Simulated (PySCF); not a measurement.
# C3H2O (SMILES C#CC=O) at 6 levels

We compute a comparison of 6 runs (HF/3-21G, HF/def2-SVP, HF/def2-SVPD, B3LYP/6-31G*, PBE0/def2-SVP, CCSD(T)/6-311G**) of C3H2O. Input form: a Python script.

The calculation is run with PySCF 2.14.0.

**What is known from experiment.**

Propynal (HC≡C–CHO), free molecule: measured structure, rotational constants and dipole moment

Rotational spectroscopy gives the most precise data. A least-squares fit to Fourier-transform microwave and millimetre-wave lines of the main isotopologue in the gas phase, new lines being combined with literature ones, yields A = 68035.25798 ± 0.00032 MHz, B = 4826.223741 ± 0.000022 MHz and C = 4499.591856 ± 0.000023 MHz (S reduction, Iʳ representation) [2]. An earlier fit tabulated beside it differs by about 1 kHz in A and 0.1 kHz in B and C [2]. The constants belong to the ground vibrational state, and zero-point motion changes them by far more than these uncertainties, so constants computed from an equilibrium geometry need a vibrational correction before comparison.

Electron diffraction on the gas, analysed together with microwave data, gives the individual bond lengths and angles. A reference work lists these thermal-average (r_g) distances from a 1972 study: C≡C 1.211 ± 0.006 Å, C=O 1.214 ± 0.005 Å, C–C 1.4527 ± 0.0023 Å, acetylenic C–H 1.085 ± 0.007 Å and aldehyde C–H 1.130 ± 0.006 Å [1]. The C≡C and C=O lengths differ by less than their uncertainties, whereas the aldehyde C–H bond is clearly longer than the acetylenic one.

The angles from the same study refer to the zero-point average structure: C–C=O is 124.2 ± 0.2°, O=C–H 122.1 ± 0.8° and C≡C–C 178.6 ± 0.3° [1]. The chain is thus slightly bent, with the triple bond anti to C=O [1]. Because distances and angles are averaged differently, they do not form a single consistent geometry.

For the total electric dipole moment, a reference work gives 2.47 D [3], slightly above the usual value of about 2.4 D.

Sources

[1] a printed reference work, on gas-phase structures of small organic molecules
[2] "High Spectral Resolution Observations of Propynal (HCCCHO) towards TMC-1 from the GOTHAM Large Program on the Green Bank Telescope" (2024, arXiv:2409.16435)
[3] a printed reference work, on electric dipole moments of carbon-containing molecules

The runs below aren't set against these values.

### Step 1. Starting point

The species is C3H2O (6 atoms), meant as a singlet with charge 0. SMILES: `C#CC=O`. The shape is that of a PBE0-D4/def2-TZVP optimisation.

Bond lengths: C1–C2 1.202 Å, C2–C3 1.444 Å, C3–O4 1.202 Å, C1–H5 1.066 Å, C3–H6 1.106 Å. Angles: C1–C2–C3 177.4°, C2–C3–O4 123.9°, C2–C1–H5 178.9°, C2–C3–H6 114.4°, O4–C3–H6 121.7°.

### Step 2. Energy and gradient at HF/3-21G (run 1)

run.py

```python
from pyscf import gto

mol = gto.M(
    atom=[
    ('C', (-0.362100, 1.068300, -1.031800)),
    ('C', (-0.096200, 0.205600, -0.238600)),
    ('C', (0.272800, -0.794900, 0.734400)),
    ('O', (-0.319100, -1.829900, 0.889400)),
    ('H', (-0.613300, 1.822400, -1.741500)),
    ('H', (1.160000, -0.535700, 1.342000)),
],
    basis='3-21g',
    max_memory=1860,
    verbose=4,
)

mf = mol.RHF()
mf.conv_tol = 1e-10
mf.kernel()
if not mf.converged:
    mf = mf.newton().run(mf.mo_coeff, mf.mo_occ)

etot = mf.e_tot
print('Final energy', etot)
grad = mf.nuc_grad_method().kernel()
dip = mf.dip_moment()
pop, q = mf.mulliken_pop()
```

On the command line:

```sh
$ OMP_NUM_THREADS=1 python run.py
```

The program printed:

```text
PySCF version 2.14.0

[... 66 lines left out ...]
converged SCF energy = -188.476519047027
Final energy -188.47651904702718
[... 12 lines left out ...]
Dipole moment(X, Y, Z, Debye):  1.11015,  2.78072, -0.83613
[... 8 lines left out ...]
pop of  0 C 3py           0.57909
pop of  0 C 3pz           0.55237
pop of  1 C 1s            1.98696
pop of  1 C 2s            0.43290
pop of  1 C 3s            0.56312
pop of  1 C 2px           0.46775
pop of  1 C 2py           0.57182
pop of  1 C 2pz           0.56237
pop of  1 C 3px           0.54775
pop of  1 C 3py           0.53705
pop of  1 C 3pz           0.53226
pop of  2 C 1s            1.98727
pop of  2 C 2s            0.42721
pop of  2 C 3s            0.68806
pop of  2 C 2px           0.52265
pop of  2 C 2py           0.55943
pop of  2 C 2pz           0.47613
pop of  2 C 3px           0.37761
pop of  2 C 3py           0.15515
pop of  2 C 3pz           0.37691
pop of  3 O 1s            1.98710
pop of  3 O 2s            0.43487
pop of  3 O 3s            1.54895
pop of  3 O 2px           0.70347
pop of  3 O 2py           0.65911
pop of  3 O 2pz           0.70474
pop of  3 O 3px           0.83469
pop of  3 O 3py           0.75544
pop of  3 O 3pz           0.85107
pop of  4 H 1s            0.44889
pop of  4 H 2s            0.18512
pop of  5 H 1s            0.47343
pop of  5 H 2s            0.30506
 ** Mulliken atomic charges  **
charge of    0C =     -0.33567
charge of    1C =     -0.20197
charge of    2C =      0.42958
charge of    3O =     -0.47944
charge of    4H =      0.36599
charge of    5H =      0.22152
```

It took 1.8 s on 1 thread of Intel Xeon at 2.50GHz (Skylake/Cascade Lake), shared host; peak memory 0.12 GiB.

### Step 3. Energy and forces at HF/def2-SVP (run 2)

calc.py

```python
from pyscf import gto, scf

mol = gto.M(
    atom=[
    ('C', (-0.362100, 1.068300, -1.031800)),
    ('C', (-0.096200, 0.205600, -0.238600)),
    ('C', (0.272800, -0.794900, 0.734400)),
    ('O', (-0.319100, -1.829900, 0.889400)),
    ('H', (-0.613300, 1.822400, -1.741500)),
    ('H', (1.160000, -0.535700, 1.342000)),
],
    max_memory=1860,
    spin=0,
    basis='def2-svp',
    charge=0,
    verbose=4,
)

mf = scf.RHF(mol)
mf.conv_tol = 1e-10
mf.kernel()
if not mf.converged:
    mf = mf.newton().run(mf.mo_coeff, mf.mo_occ)

etot = mf.e_tot
print('E = %.10f Eh' % etot)
grad = mf.nuc_grad_method().kernel()
dip = mf.dip_moment()
pop, q = mf.mulliken_pop()
```

On the command line:

```sh
$ OMP_NUM_THREADS=1 python calc.py
```

The program printed:

```text
PySCF version 2.14.0

[... 66 lines left out ...]
converged SCF energy = -189.394806232843
[... 13 lines left out ...]
Dipole moment(X, Y, Z, Debye):  1.18756,  2.88700, -0.83754
[... 34 lines left out ...]
pop of  2 C 2pz           0.59082
pop of  2 C 3px           0.21888
pop of  2 C 3py           0.10758
pop of  2 C 3pz           0.20698
pop of  2 C 3dxy          0.02439
pop of  2 C 3dyz          0.03126
pop of  2 C 3dz^2         0.01020
pop of  2 C 3dxz          0.01214
pop of  2 C 3dx2-y2       0.03006
pop of  3 O 1s            1.99106
pop of  3 O 2s            1.08740
pop of  3 O 3s            0.72008
pop of  3 O 2px           0.94392
pop of  3 O 2py           0.88971
pop of  3 O 2pz           0.94925
pop of  3 O 3px           0.59293
pop of  3 O 3py           0.47838
pop of  3 O 3pz           0.64631
pop of  3 O 3dxy          0.00665
pop of  3 O 3dyz          0.00423
pop of  3 O 3dz^2         0.00253
pop of  3 O 3dxz          0.00178
pop of  3 O 3dx2-y2       0.00652
pop of  4 H 1s            0.72956
pop of  4 H 2s            0.14238
pop of  4 H 2px           0.00550
pop of  4 H 2py           0.01298
pop of  4 H 2pz           0.01190
pop of  5 H 1s            0.76086
pop of  5 H 2s            0.15218
pop of  5 H 2px           0.01338
pop of  5 H 2py           0.00208
pop of  5 H 2pz           0.00763
 ** Mulliken atomic charges  **
charge of    0C =     -0.24285
charge of    1C =      0.06967
charge of    2C =      0.33239
charge of    3O =     -0.32074
charge of    4H =      0.09768
charge of    5H =      0.06386
```

Run time: 6.3 s. Hardware: 1 thread of Intel Xeon at 2.50GHz (Skylake/Cascade Lake), shared host; peak memory 0.14 GiB.

Runs 3 to 5 aren't shown in full; the table further down has their settings and results.

### Step 4. A single-point energy at CCSD(T)/6-311G(d,p) (run 6)

input.py

```python
# C#CC=O
from pyscf import gto, cc

mol = gto.M(
    atom='''
C     -0.362100     1.068300    -1.031800
C     -0.096200     0.205600    -0.238600
C      0.272800    -0.794900     0.734400
O     -0.319100    -1.829900     0.889400
H     -0.613300     1.822400    -1.741500
H      1.160000    -0.535700     1.342000
''',
    spin=0,
    basis='6-311g**',
    max_memory=1860,
    verbose=4,
)

calc0 = mol.RHF()
calc0.conv_tol = 1e-10
calc0.kernel()
if not calc0.converged:
    calc0 = calc0.newton().run(calc0.mo_coeff, calc0.mo_occ)

mycc = cc.CCSD(calc0, frozen=4)
mycc.kernel()
e_t = mycc.ccsd_t()
e_tot = mycc.e_tot + e_t
print('E = %.10f Eh' % e_tot)
calc0.analyze()
```

On the command line:

```sh
$ OMP_NUM_THREADS=1 python input.py
```

The program printed:

```text
PySCF version 2.14.0

[... 99 lines left out ...]
Nuclear Repulsion Energy =              89.271270866571754
[... 9 lines left out ...]
MO #4   energy= -11.2589322954589  occ= 2
[... 7 lines left out ...]
MO #12  energy= -0.462267392438271 occ= 2
[... 7 lines left out ...]
MO #20  energy= 0.388620482820853  occ= 0
[... 7 lines left out ...]
MO #28  energy= 0.694500101334096  occ= 0
[... 7 lines left out ...]
MO #36  energy= 1.09725928099108   occ= 0
[... 7 lines left out ...]
MO #44  energy= 1.4722671689114    occ= 0
[... 7 lines left out ...]
MO #52  energy= 1.99719892831207   occ= 0
[... 7 lines left out ...]
MO #60  energy= 2.80064527283198   occ= 0
[... 7 lines left out ...]
MO #68  energy= 3.3224291198345    occ= 0
[... 7 lines left out ...]
MO #76  energy= 4.17427725726274   occ= 0
[... 7 lines left out ...]
MO #84  energy= 51.6238610451169   occ= 0
[... 54 lines left out ...]
pop of  2 C 3dxz          0.00322
pop of  2 C 3dx2-y2       0.00565
pop of  3 O 1s            1.99999
pop of  3 O 2s            1.67754
pop of  3 O 3s            0.00893
pop of  3 O 4s            0.00016
pop of  3 O 2px           1.59555
pop of  3 O 2py           1.48526
pop of  3 O 2pz           1.62103
pop of  3 O 3px           0.00329
pop of  3 O 3py           0.00245
pop of  3 O 3pz           0.00345
pop of  3 O 4px           0.00056
pop of  3 O 4py           0.00017
pop of  3 O 4pz           0.00076
pop of  3 O 3dxy          0.00409
pop of  3 O 3dyz          0.00170
pop of  3 O 3dz^2         0.00162
pop of  3 O 3dxz          0.00072
pop of  3 O 3dx2-y2       0.00300
pop of  4 H 1s            0.80370
pop of  4 H 2s            0.01221
pop of  4 H 3s            0.00388
pop of  4 H 2px           0.00020
pop of  4 H 2py           0.00087
pop of  4 H 2pz           0.00078
pop of  5 H 1s            0.88747
pop of  5 H 2s            0.01076
pop of  5 H 3s            0.00274
pop of  5 H 2px           0.00115
pop of  5 H 2py           0.00041
pop of  5 H 2pz           0.00086
 ** Mulliken atomic charges  **
charge of    0C =     -0.12166
charge of    1C =     -0.08805
charge of    2C =      0.34501
charge of    3O =     -0.41027
charge of    4H =      0.17835
charge of    5H =      0.09662
Dipole moment(X, Y, Z, Debye):  1.17683,  2.87712, -0.84049
```

It took 31 s on 1 thread of Intel Xeon at 2.50GHz (Skylake/Cascade Lake), shared host; peak memory 0.4 GiB.

### Step 5. The series

```tsv
run	level	Cartesian functions	integration grid	energy (Eh)	dipole moment (D) of the reference	HOMO energy (eV)	LUMO energy (eV)	wall time
1	HF/3-21G	no	–	-188.476519	3.11	-11.52	2.44	1.8 s
2	HF/def2-SVP	no	–	-189.394806	3.23	-11.64	2.11	6.3 s
3	HF/def2-SVPD	no	–	-189.403805	3.32	-11.73	1.75	14 s
4	B3LYP/6-31G* (Cartesian functions)	yes	5	-190.645102	2.84	-7.56	-1.95	28 s
5	PBE0/def2-SVP	no	5	-190.281291	2.80	-8.03	-1.99	28 s
6	CCSD(T)/6-311G**	no	–	-190.220068	3.22	-11.57	2.10	31 s
```

### Step 6. Outcome

| quantity | value |
| --- | --- |
| run 6: total energy | -190.22007 Eh |
| run 6: dipole moment (Hartree–Fock density) | 3.22 D |
| run 6: HOMO energy (Hartree–Fock orbitals) | -11.57 eV |
| run 6: LUMO energy (Hartree–Fock orbitals) | 2.10 eV |
| run 6: HOMO–LUMO gap (Hartree–Fock orbitals) | 13.67 eV |
| run 6: correlation energy (4 core orbitals frozen) | -632.1 mEh |
| run 6: (T) correction | -27.56 mEh |
| run 6: T1 diagnostic | 0.016 |

**Reading.** Over runs 1, 2, 3, 4, 5 the dipole moment (its size) runs from 2.80 D (PBE0/def2-SVP) to 3.32 D (HF/def2-SVPD). The two ends differ in method and basis. Over runs 1, 2, 3, 4, 5 the HOMO–LUMO gap runs from 5.61 eV (B3LYP/6-31G*) to 13.96 eV (HF/3-21G). Totals of different functionals can't be ranked against each other. All runs together took 1.8 min, the longest 31 s.
